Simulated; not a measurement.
# A point defect in GaAs: Ti on a Ga site

Aim: make a Ti on a Ga site in a supercell of 32 atoms of GaAs, relax it, in the charges +1, 0, -1, and find its formation energy, moment and surroundings.

Computed with an electronic-structure code (DFT LDA, scalar-relativistic, plane waves, PAW, unless a step's input says otherwise).

**What was measured.**

From a printed reference work, textbook, for a bulk crystal of GaAs at 298 K: lattice constant a 5.65325 ± 0.00002 Å.

The runs below are set against these values where they give the same quantity.

## (1) The structure to begin with

The structure is cubic, space group F-43m (No. 216). Conventional cell: a = 5.750 Å, b = 5.750 Å, c = 5.750 Å, α = 90.00°, β = 90.00°, γ = 90.00°. Ga (site symmetry -43m) is surrounded by 4 As at 2.49 Å. As (site symmetry -43m) is surrounded by 4 Ga at 2.49 Å.

Structure file:

```cif
data_structure
_symmetry_space_group_name_H-M 'P 1'
_symmetry_Int_Tables_number 1
_cell_length_a 4.0660
_cell_length_b 4.0660
_cell_length_c 4.0660
_cell_angle_alpha 60.000
_cell_angle_beta 60.000
_cell_angle_gamma 60.000
_cell_volume 47.53
loop_
_atom_site_label
_atom_site_type_symbol
_atom_site_fract_x
_atom_site_fract_y
_atom_site_fract_z
_atom_site_occupancy
Ga1 Ga 0.00000 0.00000 0.00000 1
As1 As 0.75000 0.75000 0.75000 1
```

The structure comes from the Materials Project (structure only).

## (2) Probe: one point at the start

The input, input.yaml:

```yaml
crystal:
  lattice:
    - [0.0, 2.87509105, 2.87509105]
    - [2.87509105, 0.0, 2.87509105]
    - [2.87509105, 2.87509105, 0.0]
  atoms:
    - { symbol: Ga, position: [0.0, 0.0, 0.0] }
    - { symbol: As, position: [0.75, 0.75, 0.75] }
basis:
  ecutwfc: 420
kpoints:
  mp_grid: { grid: [6, 6, 6] }
hamiltonian:
  xc: lda
scf:
  occupations: { method: gaussian, width: 0.1 }
output:
  forces: true
  stress: true
  eigenvalues: true
```

On the command line:

```sh
> dft run input.yaml --threads 4 --pin off --max-ram 8192MiB --backend cpu --events-out ev --progress --plain --runs-dir out
```

Log (excerpt; [...] marks lines left out):

```text
[...]
SCF converged after 6 iterations
Free energy (F): -8481.213051 eV
[...]
E sigma→0 (E₀):  -8481.212671 eV
Entropy (-TS):   -0.000761 eV (-0.381 meV/atom)
Fermi energy:    7.242201 eV
[...]
--- Forces (eV/Å), atoms counted from 1 ---
  atom   1  Ga    -0.00000000     0.00000000    -0.00000000
  atom   2  As     0.00000000    -0.00000000     0.00000000
[...]
--- Stress (GPa, compression-positive) ---
       -4.667359      -0.000000      -0.000000
       -0.000000      -4.667359       0.000000
       -0.000000       0.000000      -4.667359
  P = ⅓ Tr σ = -4.6674 GPa (-46.674 kbar)
--- Band table (eV; the first three rows and the last of 16) ---
  k-point 0: bands = ["-28.0251", "-28.0251", "-28.0251", "-28.0168", "-28.0168", "-7.6140", "-7.6140", "-7.6140", "-7.5477", "-7.5477", "-5.2243", "7.1205", "7.2090", "7.2090", "7.2090", "10.8719", "10.8719", "10.8719"]
[...]
```

Run time: 0.47 s. Hardware: 4 threads of Arm Neoverse V2, shared host; peak memory 0.31 GiB.

Read-out: pressure -4.7 GPa, largest force 0.00 eV/Å, gap on this mesh none (metal). The gap decides the next run's mesh: 12×12×12 points.

## (3) Full relaxation

input.yaml: that of step 2 with these lines changed.

```diff
@@ -11,3 +11,3 @@
 kpoints:
-  mp_grid: { grid: [6, 6, 6] }
+  mp_grid: { grid: [12, 12, 12] }
 hamiltonian:
@@ -20 +20,6 @@
   eigenvalues: true
+relax:
+  adjacent_minimum: "off"
+  f_tol: 0.005
+  max_steps: 80
+  cell: { stress_tol: 0.05 }
```

On the command line:

```sh
> dft run input.yaml --threads 4 --pin off --max-ram 8192MiB --backend cpu --events-out ev --progress --plain --runs-dir out
```

Log:

```text
Warning: RAYON_NUM_THREADS=4 ignored (pool sized by the plan → 4); use --threads N
Engine: dft, aarch64-unknown-linux-gnu
Pseudopotentials: kind: paw
Pseudopotential: Ga, paw, valence charge 13, recommended cutoff 420 eV (normal), Ga.paw
Pseudopotential: As, paw, valence charge 15, recommended cutoff 420 eV (normal), As.paw
Functional definition: SPW92
  exchange = slater_x
  correlation = pw_c
Crystal: 2 atoms, lattice volume = 47.532 Å³
Basis set: ecut = 420 eV, 941 PW (Γ)
Bands: 18, of which v1, the nominal top of the filled ones, is band 14 counted from 1 (13 counted from 0)
Symmetry: 24 space group operations
Space group: F-43m (ITA 216), of the structure as read, at distance tolerance 3.6e-5 Å
k-points: 72 of 1728 (time reversal used)
Non-local potential: Ga, projectors of the file, l = 0: 2, l = 1: 2, l = 2: 3, l = 3: 1
Non-local potential: As, projectors of the file, l = 0: 2, l = 1: 2, l = 2: 3, l = 3: 1
PAW form: soft (Blöchl's): semilocal exchange-correlation on the pseudo side does not see the compensation charge
PAW frozen core: Ga, regenerated for the run's functional, and the local potential with it (the file was generated under x = pbe(κ = 0.804, μ = 0.2195149727645171), c = pbe(β = 0.06672455060314922))
PAW frozen core: As, regenerated for the run's functional, and the local potential with it (the file was generated under x = pbe(κ = 0.804, μ = 0.2195149727645171), c = pbe(β = 0.06672455060314922))
PAW one-centre angular grid: Ga, 590 points (default); XC on 64 Gauss nodes
PAW one-centre angular grid: As, 590 points (default); XC on 64 Gauss nodes
Initial density: superposition of atomic densities (neutral atoms: chi_scale 0, normalization atom), corrected by the library's trained network
Initial wavefunctions: pseudopotential atomic-orbital guess
Functional: x = slater, c = lda
SCF iter   1: F=—  HF=-8481.243875 eV  |F-HF|=—  |Δ(HF+E_count)|=         —  Δρ=5.30e-3  dr2=9.72e-3  ethr=1.77e-3  ⟨swp⟩=5.3  Hψ=6030  notcnv=0
preconditioner: auto → none  [insulator: Δε(μ)=0.676 eV  Ē_g=15.226 eV  σ=0.100 eV  W_gap=0.77  n_scr=14 (ndim 8)  ℏωp=22.9 eV  f_vac=0.105  D(μ)=0.03/eV (n_scr^D=0)  ε∞_Penn≈3.3]
SCF iter   2: F=—  HF=-8481.240563 eV  |F-HF|=—  |Δ(HF+E_count)|=   3.31e-3  Δρ=2.58e-3  dr2=1.31e-3  ethr=3.47e-5  ⟨swp⟩=2.2  Hψ=2557  notcnv=0
SCF iter   3: F=—  HF=-8481.240445 eV  |F-HF|=—  |Δ(HF+E_count)|=   1.17e-4  Δρ=8.04e-4  dr2=2.37e-4  ethr=4.69e-6  ⟨swp⟩=2.0  Hψ=1930  notcnv=0
SCF iter   4: F=—  HF=-8481.240373 eV  |F-HF|=—  |Δ(HF+E_count)|=   7.26e-5  Δρ=2.70e-4  dr2=1.53e-5  ethr=8.46e-7  ⟨swp⟩=2.0  Hψ=1943  notcnv=0
SCF iter   5: F=—  HF=-8481.240371 eV  |F-HF|=—  |Δ(HF+E_count)|=   2.14e-6  Δρ=2.01e-5  dr2=1.04e-7  ethr=5.46e-8  ⟨swp⟩=2.0  Hψ=1798  notcnv=0
SCF iter   6: F=-8481.240371 eV  HF=-8481.240371 eV  |F-HF|=2.54e-8  |Δ(HF+E_count)|=   4.20e-9  Δρ=7.24e-6  dr2=1.32e-8  ethr=3.57e-10  ⟨swp⟩=5.0  Hψ=5827  notcnv=0
SCF 1 converged in 6 iterations: F = -8481.240371 eV  dr2 = 1.32e-8
relax step   1: F+E_penalty+E_count = -8481.24037065 eV  Δ(F+E_penalty+E_count) = +0.000e0 eV  max|allowed force component| = 1.029e-16 eV/Å  Δτ_max = 0.0000 Å  P = -4.782 GPa  Ω = 47.532 Å³  (6 SCF iters, dr2 threshold 1.00e-7 eV, accepted)
[... 13 lines left out ...]
relax step   2: F+E_penalty+E_count = -8481.29692325 eV  Δ(F+E_penalty+E_count) = -5.655e-2 eV  max|allowed force component| = 2.913e-17 eV/Å  Δτ_max = 0.0000 Å  P = -0.765 GPa  Ω = 44.449 Å³  energy of the carried Pulay correction = +5.232e-4 eV  (6 SCF iters, dr2 threshold 2.00e-7 eV, accepted)
[... 17 lines left out ...]
relax step   4: F+E_penalty+E_count = -8481.29813170 eV  Δ(F+E_penalty+E_count) = -1.650e-5 eV  max|allowed force component| = 3.759e-17 eV/Å  Δτ_max = 0.0000 Å  P = -0.003 GPa  Ω = 43.984 Å³  energy of the carried Pulay correction = +6.052e-4 eV  (3 SCF iters, dr2 threshold 4.14e-8 eV, accepted)
[... 10 lines left out ...]
relax step   5: F+E_penalty+E_count = -8481.29756328 eV  Δ(F+E_penalty+E_count) = +5.684e-4 eV  max|allowed force component| = 2.718e-17 eV/Å  Δτ_max = 0.0000 Å  P = -0.006 GPa  Ω = 43.984 Å³  stress off target by 5.66e-3 GPa  SCF on the basis re-selected at this cell (its energy is not comparable with the rows above)  (6 SCF iters)
[... 1 line left out ...]
SCF converged after 6 iterations
Free energy (F): -8481.297563 eV
Harris-Foulkes:  -8481.297563 eV  (|F-HF|=3.64e-12)
Internal energy: -8481.297563 eV  (E = F + TS)
E sigma→0 (E₀):  -8481.297563 eV
Entropy (-TS):   -0.000000 eV (-0.000 meV/atom)
Fermi energy:    8.491611 eV
--- Per-component energies (eV) ---
  E_band       = -315.035910
  E_kinetic    = 220.937662
  E_local      = -3887.743077  (includes V_loc(G=0)·N_el)
  E_nonlocal   = -238.592239
  E_hartree    = 1958.217713
  E_xc         = -148.328585
  E_vxc        = -138.914597  (∫ρ·V_xc dr)
  E_paw        = -3666.630249  (= ΣΔE_a)
  E_vpaw       = -187.158934  (= ΣTr[D̂ρ^β])
  E_aug_tail   = -0.000107  (compensation charges beyond the density's cutoff)
  E_ewald      = -2722.962392
  E_core_change = 3.803710  (= ΣΔE_core)
  E_smearing   = -0.000000  (= −TS)
  E_closure    = -0.000000  (closes the sum)
  Σ components = -8481.297563   (vs F -8481.297563, Δ=0.00e0)
--- Forces (eV/Å), atoms counted from 1 ---
  atom   1  Ga    -0.00000000    -0.00000000     0.00000000
  atom   2  As     0.00000000    -0.00000000     0.00000000
  max |Σ_I F_I| component: 3.82e-17 eV/Å
--- Stress (GPa, compression-positive) ---
       -0.005658      -0.000000      -0.000000
       -0.000000      -0.005658       0.000000
       -0.000000       0.000000      -0.005658
  P = ⅓ Tr σ = -0.0057 GPa (-0.057 kbar)
--- Band table (eV; the first three rows and the last of 72) ---
  k-point 0: bands = ["-27.0886", "-27.0886", "-27.0886", "-27.0775", "-27.0775", "-6.7099", "-6.7099", "-6.7099", "-6.6250", "-6.6250", "-4.7399", "8.2379", "8.2379", "8.2379", "8.7242", "11.9334", "11.9334", "11.9334"]
  k-point 1: bands = ["-27.0886", "-27.0885", "-27.0885", "-27.0775", "-27.0775", "-6.7170", "-6.7081", "-6.7081", "-6.6252", "-6.6252", "-4.6549", "6.9846", "8.1186", "8.1186", "9.5834", "12.0872", "12.1085", "12.1085"]
  k-point 2: bands = ["-27.0885", "-27.0883", "-27.0883", "-27.0775", "-27.0775", "-6.7353", "-6.7034", "-6.7034", "-6.6253", "-6.6253", "-4.4074", "5.4494", "7.8399", "7.8399", "9.8334", "12.4977", "12.4977", "12.8979"]
  k-point 71: bands = ["-27.0883", "-27.0879", "-27.0866", "-27.0777", "-27.0768", "-6.8182", "-6.6758", "-6.6621", "-6.6368", "-6.6214", "-2.0660", "1.4370", "4.5555", "4.7462", "12.8914", "12.8993", "13.6262", "14.2068"]
--- Relaxed structure (4 steps of the walk, 4 accepted, 1 SCFs on fresh bases) ---
  F+E_penalty+E_count = -8481.29756328 eV   max|allowed force component| = 2.718e-17 eV/Å   (the final SCF, on the basis selected at the relaxed cell)
  cell:  # Å, volume = 43.9836 Å³
    - [-1.2483661480594193e-33, 2.8016907857044773, 2.8016907857044773]
    - [2.8016907857044773, 3.499883665095159e-33, 2.8016907857044773]
    - [2.8016907857044773, 2.8016907857044773, 4.340620050522931e-33]
  atoms:
    - { symbol: Ga, position: [7.44529772754639e-34, -8.003520612460834e-34, -7.18014185721203e-34] }
    - { symbol: As, position: [0.75, 0.75, 0.75] }
```

Run time: 6.8 s. Hardware: 4 threads of Arm Neoverse V2, shared host; peak memory 0.42 GiB.

The steps of the relaxation:

| step | energy from step 1 (eV/cell) | largest force component (eV/Å) | pressure (GPa) | volume (Å³) |
| --- | --- | --- | --- | --- |
| 1 | 0.0000 | 0.0000 | -4.78 | 47.53 |
| 2 | -0.0566 | 0.0000 | -0.77 | 44.45 |
| 3 | -0.0577 | 0.0000 | 0.13 | 43.91 |
| 4 | -0.0578 | 0.0000 | 0.00 | 43.98 |
| 5 | -0.0572 | 0.0000 | -0.01 | 43.98 |

Step 1 is the start. Step 5 repeats the geometry before it on a plane-wave basis chosen anew for that cell, so its energy need not be comparable with the rows above.

Lengths and angles in the start's conventional setting:

|  | before | after | change |
| --- | --- | --- | --- |
| a (Å) | 5.750 | 5.603 | -2.6 % |
| b (Å) | 5.750 | 5.603 | -2.6 % |
| c (Å) | 5.750 | 5.603 | -2.6 % |
| volume (Å³/atom) | 23.77 | 21.99 | -7.5 % |
| shortest distance (Å) | 2.490 | 2.426 | -2.6 % |
| space group (0.01 Å) | F-43m | F-43m | same |

The run keeps the 24 symmetry operations of the start, so it could not have lowered the symmetry.

## (4) Changed: occupations.method tetrahedron_uncorrected, width left out

input.yaml: that of step 3 with these lines changed.

```diff
@@ -15,7 +15,7 @@
 scf:
-  occupations: { method: gaussian, width: 0.1 }
+  occupations: { method: tetrahedron_uncorrected }
 output:
   forces: true
+  eigenvalues: true
   stress: true
-  eigenvalues: true
 relax:
```

On the command line:

```sh
> dft run input.yaml --threads 4 --pin off --max-ram 8192MiB --backend cpu --events-out ev --progress --plain --runs-dir out
```

Log (excerpt; [...] marks lines left out):

```text
Warning: relax: with tetrahedron occupations the Hellmann–Feynman forces and the energy need not agree along the walk (scf.occupations.method in the input reference, under Limitations); prefer a smearing scheme for the relaxation and re-run the relaxed geometry with tetrahedron [...]
Warning: RAYON_NUM_THREADS=4 ignored (pool sized by the plan → 4); use --threads N
[...]
[... 3 set-up lines as earlier in the session ...]
[...]
--- Relaxed structure (4 steps of the walk, 4 accepted, 1 SCFs on fresh bases) ---
  F+E_penalty+E_count = -8481.29756327 eV   max|allowed force component| = 4.684e-17 eV/Å   (the final SCF, on the basis selected at the relaxed cell)
  cell:  # Å, volume = 43.9836 Å³
    - [1.783380211513454e-34, 2.8016904438371397, 2.8016904438371397]
    - [2.8016904438371397, 6.573029922435312e-33, 2.8016904438371397]
    - [2.8016904438371397, 2.8016904438371397, 4.10177448648095e-33]
  atoms:
    - { symbol: Ga, position: [8.429165562208097e-34, -8.150054119750875e-34, -7.703475811819321e-34] }
    - { symbol: As, position: [0.7500000000000002, 0.7500000000000002, 0.7500000000000002] }
```

Wall time 5.5 s (4 threads of Arm Neoverse V2, shared host); peak memory 0.41 GiB.

| run | ending | energy change | pressure (GPa) | gap (eV) | force (eV/Å) | cycles | time |
| --- | --- | --- | --- | --- | --- | --- | --- |
| step 3 | converged | 0 | 0.0 | 0.49 | 0.00 | - | 6.8 s |
| variant | converged | 0.0 meV/atom (σ→0) | 0.0 | 0.49 | 0.00 | 27 | 5.5 s |

Changing the smearing hardly moves the energy: 0.0 meV/atom.

## (5) Second relaxation

input.yaml: that of step 3 with these lines changed.

```diff
@@ -2,5 +2,5 @@
   lattice:
-    - [0.0, 2.87509105, 2.87509105]
-    - [2.87509105, 0.0, 2.87509105]
-    - [2.87509105, 2.87509105, 0.0]
+    - [0.0, 2.8016907857, 2.8016907857]
+    - [2.8016907857, 0.0, 2.8016907857]
+    - [2.8016907857, 2.8016907857, 0.0]
   atoms:
@@ -15,3 +15,3 @@
 scf:
-  occupations: { method: gaussian, width: 0.1 }
+  occupations: { method: gaussian, width: 0.02 }
 output:
```

On the command line:

```sh
> dft run input.yaml --threads 4 --pin off --max-ram 8192MiB --backend cpu --events-out ev --progress --plain --runs-dir out
```

Log (excerpt; [...] marks lines left out):

```text
Warning: RAYON_NUM_THREADS=4 ignored (pool sized by the plan → 4); use --threads N
[...]
[... 4 set-up lines as earlier in the session ...]
[...]
Crystal: 2 atoms, lattice volume = 43.984 Å³
Basis set: ecut = 420 eV, 869 PW (Γ)
[...]
--- Relaxed structure (1 steps of the walk, 1 accepted, 1 SCFs on fresh bases) ---
  F+E_penalty+E_count = -8481.29756326 eV   max|allowed force component| = 9.252e-17 eV/Å   (the final SCF, on the basis selected at the relaxed cell)
  cell:  # Å, volume = 43.9836 Å³
    - [0.0, 2.8016907857, 2.8016907857]
    - [2.8016907857, 0.0, 2.8016907857]
    - [2.8016907857, 2.8016907857, 0.0]
  atoms:
    - { symbol: Ga, position: [0.0, 0.0, 0.0] }
    - { symbol: As, position: [0.75, 0.75, 0.75] }
```

Wall time 2.8 s (4 threads of Arm Neoverse V2, shared host); peak memory 0.4 GiB.

Relaxation path:

```
step  E - E(step 1) (eV/cell)  largest force component (eV/Å)  pressure (GPa)  volume (Å³)
   1                   0.0000                          0.0000           -0.01        43.98
   2                   0.0000                          0.0000           -0.01        43.98
```

Step 1 is the start. Step 2 repeats the geometry before it on a plane-wave basis chosen anew for that cell, so its energy need not be comparable with the rows above.

Lengths and angles in the start's conventional setting:

|  | before | after | change |
| --- | --- | --- | --- |
| a (Å) | 5.603 | 5.603 | 0.0 % |
| b (Å) | 5.603 | 5.603 | 0.0 % |
| c (Å) | 5.603 | 5.603 | 0.0 % |
| volume (Å³/atom) | 21.99 | 21.99 | 0.0 % |
| shortest distance (Å) | 2.426 | 2.426 | 0.0 % |
| space group (0.01 Å) | F-43m | F-43m | same |

Forces and stress were held to the start's 24 operations: a distortion of lower symmetry was not tested.

## (6) Variant: scf.algorithm direct_min

input.yaml: that of step 5 with these lines changed.

```diff
@@ -16,6 +16,7 @@
   occupations: { method: gaussian, width: 0.02 }
+  algorithm: direct_min
 output:
   forces: true
+  eigenvalues: true
   stress: true
-  eigenvalues: true
 relax:
```

On the command line:

```sh
> dft run input.yaml --threads 4 --pin off --max-ram 8192MiB --backend cpu --events-out ev --progress --plain --runs-dir out
```

Log (excerpt; [...] marks lines left out):

```text
Warning: RAYON_NUM_THREADS=4 ignored (pool sized by the plan → 4); use --threads N
[...]
[... 4 set-up lines as earlier in the session ...]
[...]
Crystal: 2 atoms, lattice volume = 43.984 Å³
Basis set: ecut = 420 eV, 869 PW (Γ)
[...]
--- Relaxed structure (1 steps of the walk, 1 accepted, 1 SCFs on fresh bases) ---
  F+E_penalty+E_count = -8481.29756326 eV   max|allowed force component| = 1.203e-16 eV/Å   (the final SCF, on the basis selected at the relaxed cell)
  cell:  # Å, volume = 43.9836 Å³
    - [0.0, 2.8016907857, 2.8016907857]
    - [2.8016907857, 0.0, 2.8016907857]
    - [2.8016907857, 2.8016907857, 0.0]
  atoms:
    - { symbol: Ga, position: [0.0, 0.0, 0.0] }
    - { symbol: As, position: [0.75, 0.75, 0.75] }
```

It took 5.3 s on 4 threads of Arm Neoverse V2, shared host; peak memory 0.45 GiB.

| run | ending | energy change | pressure (GPa) | gap (eV) | force (eV/Å) | cycles | time |
| --- | --- | --- | --- | --- | --- | --- | --- |
| step 5 | converged | 0 | 0.0 | 0.49 | 0.00 | - | 2.8 s |
| variant | converged | 0.0 meV/atom | 0.0 | 0.49 | 0.00 | - | 5.3 s |

With the changed solver the energy agrees within 0.5 meV/atom. Cost: 5.3 s against 2.8 s.

(Part 1 of 4 ends here.)
